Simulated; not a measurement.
**TiO2: relaxing cell and atoms**

The task, for TiO2: one run (relaxing cell and atoms).

Method: DFT PBE+U, scalar-relativistic, plane waves, PAW.

**Measured values to compare with.**

**Q: What are the cell and the bond lengths?**

A: Anatase is tetragonal, space group I4₁/amd, with compiled cell edges a = 3.7842 Å and c = 9.5146 Å [6]. A compiled EXAFS result, taken at the Ti K edge, puts the six nearest oxygens at an average of 1.97 Å from titanium [7]; the shell in fact consists of four shorter and two slightly longer bonds. The handbook density of 3.84 g/cm³ [8] is a little over 1% below what this cell implies for stoichiometric TiO₂. The density therefore suits a rough check only.

**Q: Where does direct optical absorption set in?**

A: Ellipsometry at 20 K on an undoped single crystal shows a sharp peak at 3.79 eV for light polarized perpendicular to c, with an Urbach tail below it, and a broader feature at 4.61 eV [5]. For light polarized along c the peak is at 4.13 eV [5]. The 3.79 and 4.13 eV peaks stay in place in a crystal n-doped to 2 × 10¹⁹ cm⁻³ [5]. The source reports strongly bound excitons in anatase [5], so the 3.79 eV peak is not the direct quasiparticle gap, which lies higher by roughly 0.2 eV. The smallest gap is indirect and lies below the peak.

**Q: Where are the Raman lines?**

A: In a commercial powder with crystallites of about 200 nm, excited at 514.5 nm, the Eg modes are at 143.0 (at 298 K), 197.8 and 638.4 cm⁻¹, and the lower B1g mode is at 394.8 cm⁻¹, all at room temperature and within ±0.6 cm⁻¹ [2]. A single position, 516.1 cm⁻¹, is given for both A1g and the upper B1g mode [2], so it cannot test the splitting between them.

**Q: How do the infrared modes respond to strain?**

A: Single-crystal values quoted from earlier work put the two transverse Eu modes at 262.0 and 435 cm⁻¹, and the A2u mode at 367 cm⁻¹ [9]. Epitaxial films on (110) NdGaO₃, stretched in the plane and compressed along c, have lower Eu frequencies at room temperature. In a 20 nm film strained by 1.67% along a and 1.44% along b, the lower mode is at 242.7 or 244.6 cm⁻¹, depending on polarization, and the upper one at 425.8 or 424.9 cm⁻¹ [9]. In films of 80 and 100 nm, with strains of 0.8% or less, the lower mode lies between 252.8 and 257.3 cm⁻¹ [9]. The source regards the shifts in these two films as equal within error, and argues from the small Eu shifts that a dramatic softening of the A2u mode is unlikely [9].

**Q: What is its thermochemistry at room temperature?**

A: Compiled values give an enthalpy of formation from the elements of −224.6 kcal/mol at 298.15 K [1], a standard entropy of 49.9 J/(mol K) at 298 K [3] and a heat capacity Cp of 55.3 J/(mol K) at 298.15 K [4]. The enthalpy is too coarse a test for the energy difference between anatase and rutile, which is only a few kJ/mol.

Sources

[1] a printed reference work, on thermochemical properties of inorganic elements and compounds
[2] "Contactless Temperature Sensing at the Microscale Based on Titanium Dioxide Raman Thermometry" (2021, doi:10.3390/bios11040102)
[3] a printed reference work, on thermochemistry of titanium hydride, halides, oxides, carbide, nitride
[4] a printed reference work, on heat capacities of inorganic compounds
[5] "Strongly bound excitons in anatase TiO2 single crystals and nanoparticles" (2016, arXiv:1601.01244)
[6] a printed reference work, on octahedral connectivity and titanium dioxide polymorph structures
[7] a printed reference work, on structure of silica sonogels and aerogels
[8] a printed reference work, on physical properties and thermochemistry of common oxides
[9] "No clear evidence of ferroelectric order in tensile-strained anatase-TiO2 thin films grown on (110) NdGaO3 substrates" (2016, arXiv:1602.02571)

The values used for the comparison:

From a printed reference work, textbook, for a bulk crystal of TiO2: lattice constant a 3.7842 Å; lattice constant c 9.5146 Å.

The results are compared with them further down.

## (1) The starting structure

The structure is tetragonal, space group I4_1/amd (No. 141). Conventional cell: a = 3.799 Å, b = 3.799 Å, c = 9.697 Å, α = 90.00°, β = 90.00°, γ = 90.00°. Ti (site symmetry -4m2) has 6 O at 1.95 to 2.00 Å as nearest neighbours. Around O (site symmetry 2mm) lie 3 Ti at 1.95 to 2.00 Å.

As a file:

```
CELL_PARAMETERS angstrom
-1.89961 1.89961 4.84851
1.89961 -1.89961 4.84851
1.89961 1.89961 -4.84851
ATOMIC_POSITIONS crystal
Ti 0.00000 0.00000 0.00000
Ti 0.75000 0.25000 0.50000
O 0.20650 0.20650 0.00000
O 0.95649 0.45649 0.50000
O 0.54351 0.04351 0.50000
O 0.79351 0.79351 0.00000
```

## (2) Relaxing cell and atoms: TiO2, no spin

input.yaml reads:

```yaml
crystal:
  lattice:
    - [-1.899607, 1.899607, 4.848511]
    - [1.899607, -1.899607, 4.848511]
    - [1.899607, 1.899607, -4.848511]
  atoms:
    - { symbol: Ti, position: [0.0, 0.0, 0.0] }
    - { symbol: Ti, position: [0.75, 0.25, 0.5] }
    - { symbol: O, position: [0.206495, 0.206495, 0.0] }
    - { symbol: O, position: [0.956495, 0.456495, 0.5] }
    - { symbol: O, position: [0.543505, 0.043505, 0.5] }
    - { symbol: O, position: [0.793505, 0.793505, 0.0] }
scf:
  occupations: { method: gaussian, width: 0.02 }
output:
  forces: true
  stress: true
  eigenvalues: true
  write_density: true
  write_potential: true
  elf: true
  volumetric_format: npy
kpoints:
  mp_grid: { grid: [10, 10, 10] }
hamiltonian:
  xc: pbe
  hubbard: { sites: [{ species: Ti, l: d, u_eff: 2.0 }] }
relax:
  f_tol: 0.01
  adjacent_minimum: "off"
  cell: { stress_tol: 0.05 }
```

The run is started by

```sh
> dft run input.yaml --threads 2 --pin off --max-ram 6144MiB --backend cpu --events-out ev --progress --plain --runs-dir out
```

The program printed:

```text
Warning: RAYON_NUM_THREADS=2 ignored (pool sized by the plan → 2); use --threads N
Ti: projections on atomic orbitals take those of the free atom [Ne] 3s2 3p6 3d2 4s2, of charge +0.00 (hamiltonian.pseudopotentials.projection_atoms); the dataset's partial waves leave at most 4.1e-7 of an orbital's norm unspanned inside its sphere
O: projections on atomic orbitals take those of the free atom [He] 2s2 2p4, of charge +0.00 (hamiltonian.pseudopotentials.projection_atoms); the dataset's partial waves leave at most 1.9e-8 of an orbital's norm unspanned inside its sphere
Engine: dft, x86_64-unknown-linux-gnu
Pseudopotentials: kind: paw
Pseudopotential: Ti, paw, valence charge 12, recommended cutoff 420 eV (normal), Ti.paw
Pseudopotential: O, paw, valence charge 6, recommended cutoff 420 eV (normal), O.paw
Functional definition: PBE
  parameter kappa = 0.804
  parameter beta = 0.06672455060314922
  exchange = pbe_x(kappa = kappa, mu = beta*pi^2/3)
  correlation = pbe_c(beta = beta)
Crystal: 6 atoms, lattice volume = 69.984 Å³
Basis set: ecut = 420 eV, 1365 PW (Γ), exchange–correlation on 80×80×80 points (8 copies of the dense FFT grid, shifted against one another)
Bands: 30, of which v1, the nominal top of the filled ones, is band 24 counted from 1 (23 counted from 0)
Symmetry: 16 space group operations
Space group: I41/amd (ITA 141), of the structure as read, at distance tolerance 4.1e-5 Å
k-points: 102 of 1000
Non-local potential: Ti, projectors of the file, l = 0: 3, l = 1: 2, l = 2: 3, l = 3: 1
Non-local potential: O, projectors of the file, l = 0: 2, l = 1: 2, l = 2: 1
PAW form: soft (Blöchl's): semilocal exchange-correlation on the pseudo side does not see the compensation charge
PAW one-centre angular grid: Ti, 590 points (default); XC on 64 Gauss nodes
PAW one-centre angular grid: O, 110 points (default); XC on 64 Gauss nodes
Initial density: superposition of atomic densities (chi_scale 0.1, normalization cell, long waves of neutral atoms under a Hubbard term (reshape's long-wave potential 0.00 eV rms, cloud 2.26 Å wide))
Initial wavefunctions: pseudopotential atomic-orbital guess
Functional: x = pbe(κ = 0.804, μ = 0.2195149727645171), c = pbe(β = 0.06672455060314922)
SCF iter   1: F=—  HF=-7274.719861 eV  |F-HF|=—  |Δ(HF+E_count)|=         —  Δρ=7.58e-2  dr2=4.29e0  ethr=3.10e-3  ⟨swp⟩=5.2  Hψ=12316  notcnv=0
preconditioner: auto → Resta (q_TF=auto, 2.562 Å⁻¹)  ε∞=7.2  [insulator: Δε(μ)=2.937 eV  Ē_g=10.115 eV  σ=0.020 eV  W_gap=1.00  n_scr=22 (ndim 8)  ℏωp=25.1 eV  f_vac=0.000  D(μ)=0.00/eV (n_scr^D=0)  ε∞_Penn≈7.2]
SCF iter   2: F=—  HF=-7274.234637 eV  |F-HF|=—  |Δ(HF+E_count)|=   4.85e-1  Δρ=4.75e-2  dr2=1.29e0  ethr=3.10e-3  ⟨swp⟩=2.1  Hψ=5919  notcnv=0  defer=172
SCF iter   3: F=—  HF=-7274.121034 eV  |F-HF|=—  |Δ(HF+E_count)|=   1.14e-1  Δρ=2.32e-2  dr2=4.27e-1  ethr=2.68e-3  ⟨swp⟩=2.1  Hψ=4534  notcnv=0  defer=172
SCF iter   4: F=—  HF=-7274.112963 eV  |F-HF|=—  |Δ(HF+E_count)|=   8.07e-3  Δρ=1.03e-2  dr2=1.06e-1  ethr=8.90e-4  ⟨swp⟩=2.0  Hψ=4030  notcnv=0  defer=173
SCF iter   5: F=—  HF=-7274.111815 eV  |F-HF|=—  |Δ(HF+E_count)|=   1.15e-3  Δρ=2.43e-3  dr2=8.81e-3  ethr=2.20e-4  ⟨swp⟩=2.1  Hψ=4664  notcnv=0  defer=173
SCF iter   6: F=—  HF=-7274.115914 eV  |F-HF|=—  |Δ(HF+E_count)|=   4.10e-3  Δρ=4.29e-4  dr2=1.80e-4  ethr=1.84e-5  ⟨swp⟩=2.0  Hψ=5024  notcnv=0  defer=173
SCF iter   7: F=—  HF=-7274.116179 eV  |F-HF|=—  |Δ(HF+E_count)|=   2.64e-4  Δρ=8.64e-5  dr2=4.79e-6  ethr=3.74e-7  ⟨swp⟩=2.0  Hψ=4519  notcnv=0  defer=173
SCF iter   8: F=—  HF=-7274.116195 eV  |F-HF|=—  |Δ(HF+E_count)|=   1.61e-5  Δρ=2.45e-5  dr2=4.18e-7  ethr=9.97e-9  ⟨swp⟩=2.4  Hψ=5014  notcnv=0  defer=173
SCF iter   9: F=-7274.116195 eV  HF=-7274.116195 eV  |F-HF|=2.43e-8  |Δ(HF+E_count)|=   3.57e-7  Δρ=3.51e-6  dr2=9.63e-9  ethr=2.08e-10  ⟨swp⟩=14.6  Hψ=21906  notcnv=0
SCF 1 converged in 9 iterations: F = -7274.116195 eV  dr2 = 9.63e-9
relax step   1: F+E_penalty+E_count = -7274.11619525 eV  Δ(F+E_penalty+E_count) = +0.000e0 eV  max|allowed force component| = 2.163e-2 eV/Å  Δτ_max = 0.0000 Å  P = +1.514 GPa  Ω = 69.984 Å³  (9 SCF iters, dr2 threshold 1.00e-7 eV, accepted)
[... from here on, the SCF cycles and remarks between the steps are left out ...]
relax step   2: F+E_penalty+E_count = -7274.11709306 eV  Δ(F+E_penalty+E_count) = -8.978e-4 eV  max|allowed force component| = 1.874e-2 eV/Å  Δτ_max = 0.0033 Å  P = +0.424 GPa  Ω = 70.387 Å³  energy of the carried Pulay correction = -1.680e-3 eV  (5 SCF iters, dr2 threshold 6.00e-7 eV, accepted)
relax step   3: F+E_penalty+E_count = -7274.11665597 eV  Δ(F+E_penalty+E_count) = +4.371e-4 eV  max|allowed force component| = 5.786e-3 eV/Å  Δτ_max = 0.0024 Å  P = -0.014 GPa  Ω = 70.568 Å³  energy of the carried Pulay correction = -2.435e-3 eV  (5 SCF iters, dr2 threshold 6.00e-7 eV, accepted)
relax step   4: F+E_penalty+E_count = -7274.11664813 eV  Δ(F+E_penalty+E_count) = +7.842e-6 eV  max|allowed force component| = 1.596e-3 eV/Å  Δτ_max = 0.0003 Å  P = -0.008 GPa  Ω = 70.571 Å³  energy of the carried Pulay correction = -2.447e-3 eV  (4 SCF iters, dr2 threshold 9.73e-9 eV, accepted)
relax step   5: F+E_penalty+E_count = -7274.11938035 eV  Δ(F+E_penalty+E_count) = -2.732e-3 eV  max|allowed force component| = 1.455e-3 eV/Å  Δτ_max = 0.0000 Å  P = +0.060 GPa  Ω = 70.571 Å³  stress off target by 6.13e-2 GPa  SCF on the basis re-selected at this cell (its energy is not comparable with the rows above)  (6 SCF iters)
relax step   6: F+E_penalty+E_count = -7274.11927597 eV  Δ(F+E_penalty+E_count) = +1.044e-4 eV  max|allowed force component| = 1.860e-6 eV/Å  Δτ_max = 0.0005 Å  P = +0.002 GPa  Ω = 70.598 Å³  energy of the carried Pulay correction = -1.107e-4 eV  (5 SCF iters, dr2 threshold 9.40e-9 eV, accepted)
relax step   7: F+E_penalty+E_count = -7274.11937910 eV  Δ(F+E_penalty+E_count) = -1.031e-4 eV  max|allowed force component| = 1.912e-7 eV/Å  Δτ_max = 0.0000 Å  P = +0.004 GPa  Ω = 70.598 Å³  stress off target by 4.10e-3 GPa  SCF on the basis re-selected at this cell (its energy is not comparable with the rows above)  (5 SCF iters)
basis re-selected at this cell: Δ(F+E_penalty+E_count) = -1.031e-4 eV, ΔP = +0.001 GPa vs the last step (what re-selecting the basis moved, of the pressure what is left beyond the Pulay correction that the steps carried, after the strain that the cell walked since its last selection, with what the two solves' SCF thresholds leave and, on support functions, any second-order correction that the steps lacked; it is no measure of the basis error at this ecutwfc). This SCF's stress stands 4.10e-3 GPa from its target on what of the cell is left free (relax.cell.stress_tol is 5.00e-2 GPa) and its largest allowed force component is 1.91e-7 eV/Å (relax.f_tol is 1.00e-2 eV/Å): within both
SCF converged after 5 iterations
Free energy (F): -7274.119379 eV
Harris-Foulkes:  -7274.119379 eV  (|F-HF|=1.09e-11)
Internal energy: -7274.119379 eV  (E = F + TS)
E sigma→0 (E₀):  -7274.119379 eV
Fermi energy:    8.183010 eV
--- Per-component energies (eV) ---
  E_band       = -477.249747
  E_kinetic    = 1244.103715
  E_local      = -3628.643849  (includes V_loc(G=0)·N_el)
  E_nonlocal   = 194.936754
  E_hartree    = 1403.707822
  E_xc         = -492.248179
  E_vxc        = -623.278258  (∫ρ·V_xc dr)
  E_hubbard    = 3.325435  (on-site DFT+U / exact-exchange correction)
  E_vhub       = 2.312302  (the Hubbard potential's part of the band-sum identity)
  E_paw        = -2720.912276  (= ΣΔE_a)
  E_vpaw       = -474.106286  (= ΣTr[D̂ρ^β])
  E_aug_tail   = 0.010212  (compensation charges beyond the density's cutoff)
  E_ewald      = -3278.399014
  E_smearing   = -0.000000  (= −TS)
  E_closure    = -0.000000  (closes the sum)
  Σ components = -7274.119379   (vs F -7274.119379, Δ=0.00e0)
--- Forces (eV/Å), atoms counted from 1 ---
  atom   1  Ti    -0.00000000    -0.00000000     0.00000000
  atom   2  Ti     0.00000000    -0.00000000     0.00000000
  atom   3  O     -0.00000000    -0.00000000    -0.00000019
  atom   4  O     -0.00000000     0.00000000    -0.00000019
  atom   5  O      0.00000000     0.00000000     0.00000019
  atom   6  O     -0.00000000     0.00000000     0.00000019
  max |Σ_I F_I| component: 8.24e-18 eV/Å
--- Stress (GPa, compression-positive) ---
        0.004101       0.000000       0.000000
        0.000000       0.004101       0.000000
        0.000000      -0.000000       0.002937
  P = ⅓ Tr σ = 0.0037 GPa (0.037 kbar)
--- Band table (eV; the first three rows and the last of 102) ---
  k-point 0: bands = ["-49.9333", "-49.8841", "-26.3323", "-26.1266", "-26.1266", "-26.0685", "-26.0685", "-26.0000", "-10.5592", "-9.4595", "-9.4362", "-9.0187", "3.1452", "3.2516", "3.2516", "3.6088", "4.9931", "5.0430", "5.0430", "6.2037", "6.2155", "6.2155", "6.6037", "6.6037", "9.3651", "9.9941", "11.1290", "11.1290", "11.1552", "11.1552"]
[... 3 lines left out ...]
Occupation matrices written to <dir>
--- Relaxed structure (5 steps of the walk, 5 accepted, 2 SCFs on fresh bases) ---
  F+E_penalty+E_count = -7274.11937910 eV   max|allowed force component| = 1.912e-7 eV/Å   (the final SCF, on the basis selected at the relaxed cell)
  cell:  # Å, volume = 70.5979 Å³
    - [-1.9037101321725882, 1.9037101321725882, 4.8700109987268325]
    - [1.9037101321725882, -1.9037101321725882, 4.8700109987268325]
    - [1.9037101321725882, 1.9037101321725882, -4.8700109987268325]
  atoms:
    - { symbol: Ti, position: [2.2361549194907582e-20, 2.2361549194907543e-20, -9.527599491979384e-36] }
    - { symbol: Ti, position: [0.75, 0.24999999999999992, 0.49999999999999994] }
    - { symbol: O, position: [0.2058361335895274, 0.2058361335895274, -1.0600717191935939e-35] }
    - { symbol: O, position: [0.9558361335895273, 0.4558361335895274, 0.5] }
    - { symbol: O, position: [0.5441638664104725, 0.04416386641047255, 0.49999999999999994] }
    - { symbol: O, position: [0.7941638664104724, 0.7941638664104724, -5.516154957600669e-35] }
```

Wall time 100 s (2 threads of Intel Xeon Platinum 8259CL at 2.50GHz (Skylake/Cascade Lake), shared host); peak memory 0.73 GiB.

The steps of the relaxation:

| step | energy from step 1 (eV/cell) | largest force component (eV/Å) | pressure (GPa) | volume (Å³) |
| --- | --- | --- | --- | --- |
| 1 | 0.0000 | 0.0216 | 1.51 | 69.98 |
| 2 | -0.0009 | 0.0187 | 0.42 | 70.39 |
| 3 | -0.0005 | 0.0058 | -0.01 | 70.57 |
| 4 | -0.0005 | 0.0016 | -0.01 | 70.57 |
| 5 | -0.0032 | 0.0015 | 0.06 | 70.57 |
| 6 | -0.0031 | 0.0000 | 0.00 | 70.60 |
| 7 | -0.0032 | 0.0000 | 0.00 | 70.60 |

Step 1 is the start. Steps 5, 7 each repeat the geometry before them on a plane-wave basis chosen anew, so the energy can jump there without any move.

Lengths and angles in the start's conventional setting:

|  | before | after | change |
| --- | --- | --- | --- |
| a (Å) | 3.799 | 3.807 | +0.2 % |
| b (Å) | 3.799 | 3.807 | +0.2 % |
| c (Å) | 9.697 | 9.740 | +0.4 % |
| volume (Å³/atom) | 11.66 | 11.77 | +0.9 % |
| shortest distance (Å) | 1.946 | 1.952 | +0.3 % |
| space group (0.01 Å) | I4_1/amd | I4_1/amd | same |

The run keeps the 16 symmetry operations of the start, so it could not have lowered the symmetry.

Axes a, b and c in the maps are those of this run's conventional cell (a, b, c = 3.807, 3.807, 9.740 Å).

Density in a lattice plane of the grid's cell (edges 3.81 and 9.74 Å, at 0.000 of the third edge), which holds Ti and O.

Ten even steps from '0' (0.02 e/Å³) to '9' (9.98 e/Å³):
```
5301474103
0000121000
2100000001
7410353014
4201797102
0000353000
0000000000
0000121000
0000474000
0000242000
0000000000
0000000000
0000000000
0000000000
4200000002
7400000004
2100000001
0000000000
5300000003
9710242017
```
Columns run along the first of these edges and rows up along the second, over one cell in 10 and 20 even steps from the bottom left corner. Atoms in the plane (fractional): Ti at (0.00, 0.00), Ti at (0.50, 0.75), O at (0.00, 0.21), O at (0.50, 0.96), O at (0.50, 0.54), O at (0.00, 0.79).

ELF in the same plane.

Values, 12 rows by 6 columns:
```
0.37 0.08 0.72 0.69 0.72 0.08
0.68 0.72 0.09 0.35 0.09 0.72
0.74 0.69 0.58 0.03 0.58 0.69
0.32 0.08 0.10 0.35 0.10 0.08
0.01 0.23 0.80 0.69 0.80 0.23
0.00 0.15 0.79 0.77 0.79 0.15
0.01 0.01 0.14 0.32 0.14 0.01
0.32 0.14 0.01 0.01 0.01 0.14
0.74 0.78 0.15 0.00 0.15 0.78
0.68 0.80 0.23 0.01 0.23 0.80
0.37 0.10 0.08 0.32 0.08 0.10
0.00 0.59 0.70 0.77 0.70 0.59
```
Columns run along the first of these edges and rows up along the second, over one cell in 6 and 12 even steps from the bottom left corner. Atoms in the plane (fractional): Ti at (0.00, 0.00), Ti at (0.50, 0.75), O at (0.00, 0.21), O at (0.50, 0.96), O at (0.50, 0.54), O at (0.00, 0.79).

Both are smooth fields of the valence electrons: close to the nuclei they are not physical.

The highest ELF values outside the cores: 0.84 in the shell around O, 0.6 Å from O.

## (3) The runs side by side

| step | volume (Å³/atom) | pressure (GPa) | energy (eV) | gap on the mesh (eV) | time |
| --- | --- | --- | --- | --- | --- |
| 2 | 11.77 | 0.0 | -7274.119 | 2.36 | 100 s |

| quantity | value |
| --- | --- |
| relaxed cell, step 2 (conventional) | a = 3.807 Å, b = 3.807 Å, c = 9.740 Å, α = 90.00°, β = 90.00°, γ = 90.00° |

**Reading.** A measured lattice constant a of TiO2 is 3.7842 Å (a printed reference work, textbook); the calculated 3.807 Å misses it by +0.6 %. Against the measured lattice constant c of TiO2, 9.5146 Å (a printed reference work, textbook), the calculated 9.740 Å is off by +2.4 %. That is the cell relaxed with PBE+U, without thermal expansion or zero-point motion.
